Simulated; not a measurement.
# Mn4N (Pm-3m): from the first guess to the electronic structure, part 2 of 2

What volume does Mn4N (Pm-3m) take, and is it a metal or an insulator at this level? The pressure is brought towards zero step by step, and the electronic structure follows.

DFT PBE, scalar-relativistic, plane waves, PAW. The steps go on from the part before. Spin polarisation is switched off on purpose; where the compound carries moments, volume, stiffness and gap are then not the real material's.

## (7) A single point with the electronic structure

input.yaml

```yaml
crystal:
  lattice:
    - [3.6888873662, 0.0, 0.0]
    - [0.0, 3.6888873662, 0.0]
    - [0.0, 0.0, 3.6888873662]
  atoms:
    - { symbol: Mn, position: [0.0, 0.0, 0.0] }
    - { symbol: Mn, position: [0.5, 0.5, 0.0] }
    - { symbol: Mn, position: [0.5, 0.0, 0.5] }
    - { symbol: Mn, position: [0.0, 0.5, 0.5] }
    - { symbol: "N", position: [0.5, 0.5, 0.5] }
basis:
  ecutwfc: 420
  ecutrho_ratio: 4
kpoints:
  mp_grid: { grid: [10, 10, 10] }
  band_path:
    path:
      - [[0.0, 0.0, 0.0], [0.0, 0.5, 0.0], [0.5, 0.5, 0.0], [0.0, 0.0, 0.0], [0.5, 0.5, 0.5], [0.0, 0.5, 0.0]]
      - [[0.5, 0.5, 0.5], [0.5, 0.5, 0.0]]
    npoints: 14
hamiltonian:
  xc: pbe
scf:
  occupations: { method: gaussian, width: 0.05 }
  n_extra_bands: 22
output:
  forces: true
  stress: true
  eigenvalues: true
  populations: true
  dos: { projected: true, de: 0.02, nscf_kmesh: { grid: [15, 15, 15] } }
  bader: true
```

Run with:

```
$ dft run input.yaml --threads 1 --pin off --max-ram 2560MiB --backend cpu --events-out ev --progress --plain --runs-dir out
```

What it wrote:

```text
Warning: RAYON_NUM_THREADS=1 ignored (pool sized by the plan → 1); use --threads N
scf.n_extra_bands = 22 over 33 filled bands (N_el = 65.0): the run solves 55 bands
Engine: dft, aarch64-unknown-linux-gnu
Pseudopotentials: kind: paw
Pseudopotential: Mn, paw, valence charge 15, recommended cutoff 420 eV (normal), Mn.paw
Pseudopotential: N, paw, valence charge 5, recommended cutoff 420 eV (normal), N.paw
Functional definition: PBE
  parameter kappa = 0.804
  parameter beta = 0.06672455060314922
  exchange = pbe_x(kappa = kappa, mu = beta*pi^2/3)
  correlation = pbe_c(beta = beta)
Crystal: 5 atoms, lattice volume = 50.198 Å³
Basis set: ecut = 420 eV, 949 PW (Γ), exchange–correlation on 50×50×50 points (8 copies of the dense FFT grid, shifted against one another)
Bands: 55, of which v1, the nominal top of the filled ones, is band 33 counted from 1 (32 counted from 0)
Symmetry: 48 space group operations
Space group: Pm-3m (ITA 221), of the structure as read, at distance tolerance 3.7e-5 Å
k-points: 56 of 1000
Non-local potential: Mn, projectors of the file, l = 0: 3, l = 1: 2, l = 2: 3, l = 3: 1
Non-local potential: N, projectors of the file, l = 0: 2, l = 1: 2, l = 2: 1
PAW form: soft (Blöchl's): semilocal exchange-correlation on the pseudo side does not see the compensation charge
PAW one-centre angular grid: Mn, 590 points (default); XC on 64 Gauss nodes
PAW one-centre angular grid: N, 110 points (default); XC on 64 Gauss nodes
Initial density: superposition of atomic densities (neutral atoms: chi_scale 0, normalization atom), corrected by the library's trained network
Initial wavefunctions: pseudopotential atomic-orbital guess
Functional: x = pbe(κ = 0.804, μ = 0.2195149727645171), c = pbe(β = 0.06672455060314922)
SCF iter   1: F=—  HF=-15979.588650 eV  |F-HF|=—  |Δ(HF+E_count)|=         —  Δρ=2.82e-2  dr2=5.11e-1  ethr=1.77e-3  ⟨swp⟩=4.8  Hψ=10714  notcnv=0  defer=226
preconditioner: auto → Kerker (q_TF=auto, 2.848 Å⁻¹)  [metal: Δε(μ)=0.017 eV  Ē_g=12.818 eV  σ=0.050 eV  W_gap=0.19  n_scr=18 (ndim 8)  ℏωp=30.1 eV  f_vac=0.000  D(μ)=5.95/eV (n_scr^D=80)]
SCF iter   2: F=—  HF=-15979.579999 eV  |F-HF|=—  |Δ(HF+E_count)|=   8.65e-3  Δρ=1.50e-2  dr2=1.53e-1  ethr=7.86e-4  ⟨swp⟩=1.2  Hψ=3604  notcnv=0  defer=349
SCF iter   3: F=—  HF=-15979.575975 eV  |F-HF|=—  |Δ(HF+E_count)|=   4.02e-3  Δρ=1.98e-3  dr2=2.65e-3  ethr=2.35e-4  ⟨swp⟩=1.2  Hψ=2318  notcnv=0  defer=574
SCF iter   4: F=—  HF=-15979.575876 eV  |F-HF|=—  |Δ(HF+E_count)|=   9.92e-5  Δρ=5.06e-4  dr2=6.48e-5  ethr=4.08e-6  ⟨swp⟩=1.3  Hψ=2329  notcnv=0  defer=574
SCF iter   5: F=—  HF=-15979.575505 eV  |F-HF|=—  |Δ(HF+E_count)|=   3.71e-4  Δρ=1.13e-4  dr2=4.37e-6  ethr=9.97e-8  ⟨swp⟩=2.1  Hψ=3867  notcnv=0  defer=574
SCF iter   6: F=—  HF=-15979.575505 eV  |F-HF|=—  |Δ(HF+E_count)|=   4.40e-7  Δρ=8.36e-5  dr2=5.00e-6  ethr=6.72e-9  ⟨swp⟩=2.0  Hψ=3839  notcnv=0  defer=574
SCF iter   7: F=-15979.575505 eV  HF=-15979.575505 eV  |F-HF|=5.35e-8  |Δ(HF+E_count)|=   1.82e-7  Δρ=1.11e-5  dr2=6.42e-8  ethr=1.54e-10  ⟨swp⟩=9.2  Hψ=16471  notcnv=0
SCF 1 converged in 7 iterations: F = -15979.575505 eV  dr2 = 6.42e-8
NSCF: frozen V_eff on 86 k-points
NSCF: frozen V_eff on 120 k-points
SCF converged after 7 iterations
Free energy (F): -15979.575505 eV
Harris-Foulkes:  -15979.575505 eV  (|F-HF|=5.35e-8)
Internal energy: -15979.567829 eV  (E = F + TS)
E sigma→0 (E₀):  -15979.571667 eV
Entropy (-TS):   -0.007675 eV (-1.535 meV/atom)
Fermi energy:    19.115083 eV
--- Per-component energies (eV) ---
  E_band       = -682.655856
  E_kinetic    = 1367.693705
  E_local      = -6806.139527  (includes V_loc(G=0)·N_el)
  E_nonlocal   = 995.945438
  E_hartree    = 2812.270202
  E_xc         = -522.097419
  E_vxc        = -668.579790  (∫ρ·V_xc dr)
  E_paw        = -5316.067352  (= ΣΔE_a)
  E_vpaw       = -1196.124246  (= ΣTr[D̂ρ^β])
  E_aug_tail   = 0.000057  (compensation charges beyond the density's cutoff)
  E_ewald      = -8511.172934
  E_smearing   = -0.007675  (= −TS)
  E_closure    = -0.000000  (closes the sum)
  Σ components = -15979.575505   (vs F -15979.575505, Δ=0.00e0)
--- Forces (eV/Å), atoms counted from 1 ---
  atom   1  Mn     0.00000000     0.00000000     0.00000000
  atom   2  Mn     0.00000000    -0.00000000    -0.00000000
  atom   3  Mn    -0.00000000    -0.00000000    -0.00000000
  atom   4  Mn     0.00000000     0.00000000    -0.00000000
  atom   5  N      0.00000000    -0.00000000    -0.00000000
  max |Σ_I F_I| component: 8.31e-29 eV/Å
--- Stress (GPa, compression-positive) ---
        0.095701       0.000000       0.000000
        0.000000       0.095701       0.000000
        0.000000       0.000000       0.095701
  P = ⅓ Tr σ = 0.0957 GPa (0.957 kbar)
--- Band table (eV; the first three rows and the last of 56) ---
  k-point 0: bands = ["-60.4783", "-60.3801", "-60.3801", "-60.1292", "-29.6014", "-29.6014", "-29.6014", "-29.0914", "-29.0914", "-29.0914", "-29.0020", "-29.0020", "-29.0020", "-28.7894", "-28.7894", "-28.7894", "0.7045", "12.1714", "13.8764", "13.8764", "13.8764", "14.9181", "14.9181", "15.1610", "15.1610", "15.1610", "17.6708", "17.6708", "17.6708", "18.6891", "18.6891", "19.9531", "19.9531", "20.1553", "20.1553", "20.1553", "20.2186", "20.5339", "20.5339", "20.5339", "23.4469", "24.4246", "24.4246", "24.4246", "28.8342", "28.8342", "32.6373", "32.6373", "32.6373", "35.7322", "37.2868", "37.2868", "37.2868", "37.8054", "37.8054"]
  k-point 1: bands = ["-60.4760", "-60.3821", "-60.3801", "-60.1296", "-29.5984", "-29.5984", "-29.5969", "-29.0901", "-29.0901", "-29.0899", "-29.0032", "-29.0032", "-29.0024", "-28.7976", "-28.7926", "-28.7926", "0.7659", "12.2255", "13.5656", "13.7294", "13.7294", "14.9834", "14.9971", "15.2086", "15.3373", "15.3373", "17.6051", "17.7269", "17.7269", "18.7018", "18.7788", "19.9171", "19.9208", "20.1214", "20.1214", "20.1555", "20.1578", "20.3443", "20.3443", "20.5341", "23.4868", "24.1090", "24.6828", "24.6828", "28.8462", "29.3268", "32.2781", "32.4470", "32.4470", "35.9813", "36.9895", "36.9895", "37.2776", "37.4563", "38.2621"]
  k-point 2: bands = ["-60.4692", "-60.3879", "-60.3801", "-60.1305", "-29.5904", "-29.5904", "-29.5849", "-29.0875", "-29.0875", "-29.0851", "-29.0055", "-29.0055", "-29.0036", "-28.8200", "-28.8014", "-28.8014", "0.9334", "12.1465", "13.1552", "13.4467", "13.4467", "15.1058", "15.2191", "15.3467", "15.7071", "15.7071", "17.4199", "17.8810", "17.8810", "18.7330", "18.8174", "19.7541", "19.8004", "19.8495", "19.8495", "20.0186", "20.0838", "20.0838", "20.1559", "20.5347", "23.5699", "23.6671", "25.3180", "25.3180", "28.8894", "30.4029", "31.4849", "31.9350", "31.9350", "36.4256", "36.8030", "36.8030", "37.0026", "37.2522", "38.1656"]
  k-point 55: bands = ["-60.4103", "-60.4103", "-60.4103", "-60.1353", "-29.9054", "-29.3673", "-29.3673", "-29.2639", "-29.2639", "-29.2639", "-28.8947", "-28.8947", "-28.8947", "-28.7950", "-28.7950", "-28.7950", "2.9878", "10.1305", "10.1305", "10.1305", "14.8575", "16.0773", "16.0773", "16.0773", "17.6015", "17.6015", "17.6015", "17.8860", "17.8860", "18.8279", "18.8279", "18.8279", "19.7514", "19.7514", "19.7514", "20.0415", "20.0415", "20.0415", "20.2835", "20.2835", "22.9027", "22.9027", "22.9027", "26.2707", "30.1233", "30.3526", "30.3526", "30.3526", "36.5736", "36.5736", "36.5736", "39.3957", "39.3957", "40.4731", "40.4731"]
--- Löwdin populations: 5 sites ---
  site symbol       q [e]
     0     Mn     14.7398
     1     Mn     14.6685
     2     Mn     14.6685
     3     Mn     14.6685
     4      N      5.5706
  spilling = 0.010526 (of n_electrons = 65.000000)
--- Bader charges: 5 sites ---
  site symbol  charge [e]  shift [e]
     0     Mn      0.1250     0.0002
     1     Mn      0.4502     0.0053
     2     Mn      0.4502     0.0053
     3     Mn      0.4502     0.0053
     4      N     -1.4755     0.0158
  estimated error of the sums over rays = 4.2e-4 e
```

Wall time 2 min (1 thread of Arm Neoverse N1, shared host); peak memory 0.44 GiB.

This gives: volume 10.040 Å³/atom, pressure 0.10 GPa, metallic.

Levels next to the Fermi level at the named points, in eV from the Fermi level:

```csv
point,filled,empty
Γ,-1.44 -0.43 -0.43,0.84 0.84 1.04
X,-0.36 -0.36 -0.22,0.17 0.67 0.72
M,-0.27 -0.03 -0.03,0.14 1.13 1.42
R,-0.29 -0.29 -0.29,0.64 0.64 0.64
```

Bands that cross the Fermi level on the path (counted from 0), with the number of crossings: 31: 3, 32: 6, 33: 6, 34: 3.

The density of states, summed over windows 1 eV wide (Fermi level at zero):

```csv
from,to,total,Mn 3d,Mn 4s,N 2p
-7,-6,1.98,0.54,0.14,1.22
-6,-5,0.87,0.27,0.24,0.33
-5,-4,1.33,0.68,0.60,0.01
-4,-3,3.99,3.36,0.49,0.05
-3,-2,6.58,5.96,0.29,0.09
-2,-1,5.86,5.41,0.21,0.02
-1,0,6.34,6.06,0.08,0.07
0,1,8.63,8.33,0.08,0.14
1,2,5.90,5.10,0.26,0.42
2,3,0.88,0.55,0.09,0.16
3,4,0.68,0.29,0.17,0.10
4,5,2.34,0.84,0.63,0.39
5,6,2.23,0.57,0.51,0.35
```

Below -7 eV the file holds 3.8 more states, down to its end at -10 eV.

The projection uses the shells of the potentials' files: it has no valence p orbitals on Mn, so such weight is missing from the shares.

## (8) Outcome

What follows sums up all 2 parts. Changes of volume or cell count from the first structure of part 1.

```
                 quantity                                                                      value
              space group                                                            Pm-3m (No. 221)
        conventional cell  a = 3.689 Å, b = 3.689 Å, c = 3.689 Å, α = 90.00°, β = 90.00°, γ = 90.00°
                   volume                                                             10.040 Å³/atom
                 pressure                                                                   0.10 GPa
                      gap                                                               none (metal)
states at the Fermi level                                                        7.0 per eV per cell
            Bader charges                                                 Mn +0.12, +0.45; N -1.48 e
```

**Reading.** From the first run shown, the volume went from 12.66 to 10.04 Å³/atom (-20.7 %) in 4 runs, where the pressure is zero within 0.10 GPa. Bands cross the Fermi level, so it is a metal at this level; the largest share of the states at the Fermi level is Mn 3d (96 % of the projected weight). The Bader partition leaves Mn most positive, at +0.45 e. Measured lattice constant a of Mn4N: 3.86 Å (a printed reference work, data compilation, original work of 1969). This calculation gives 3.689 Å (-4.4 %). The calculation is for 0 K without zero-point motion. Spin polarisation wasn't allowed in this run.
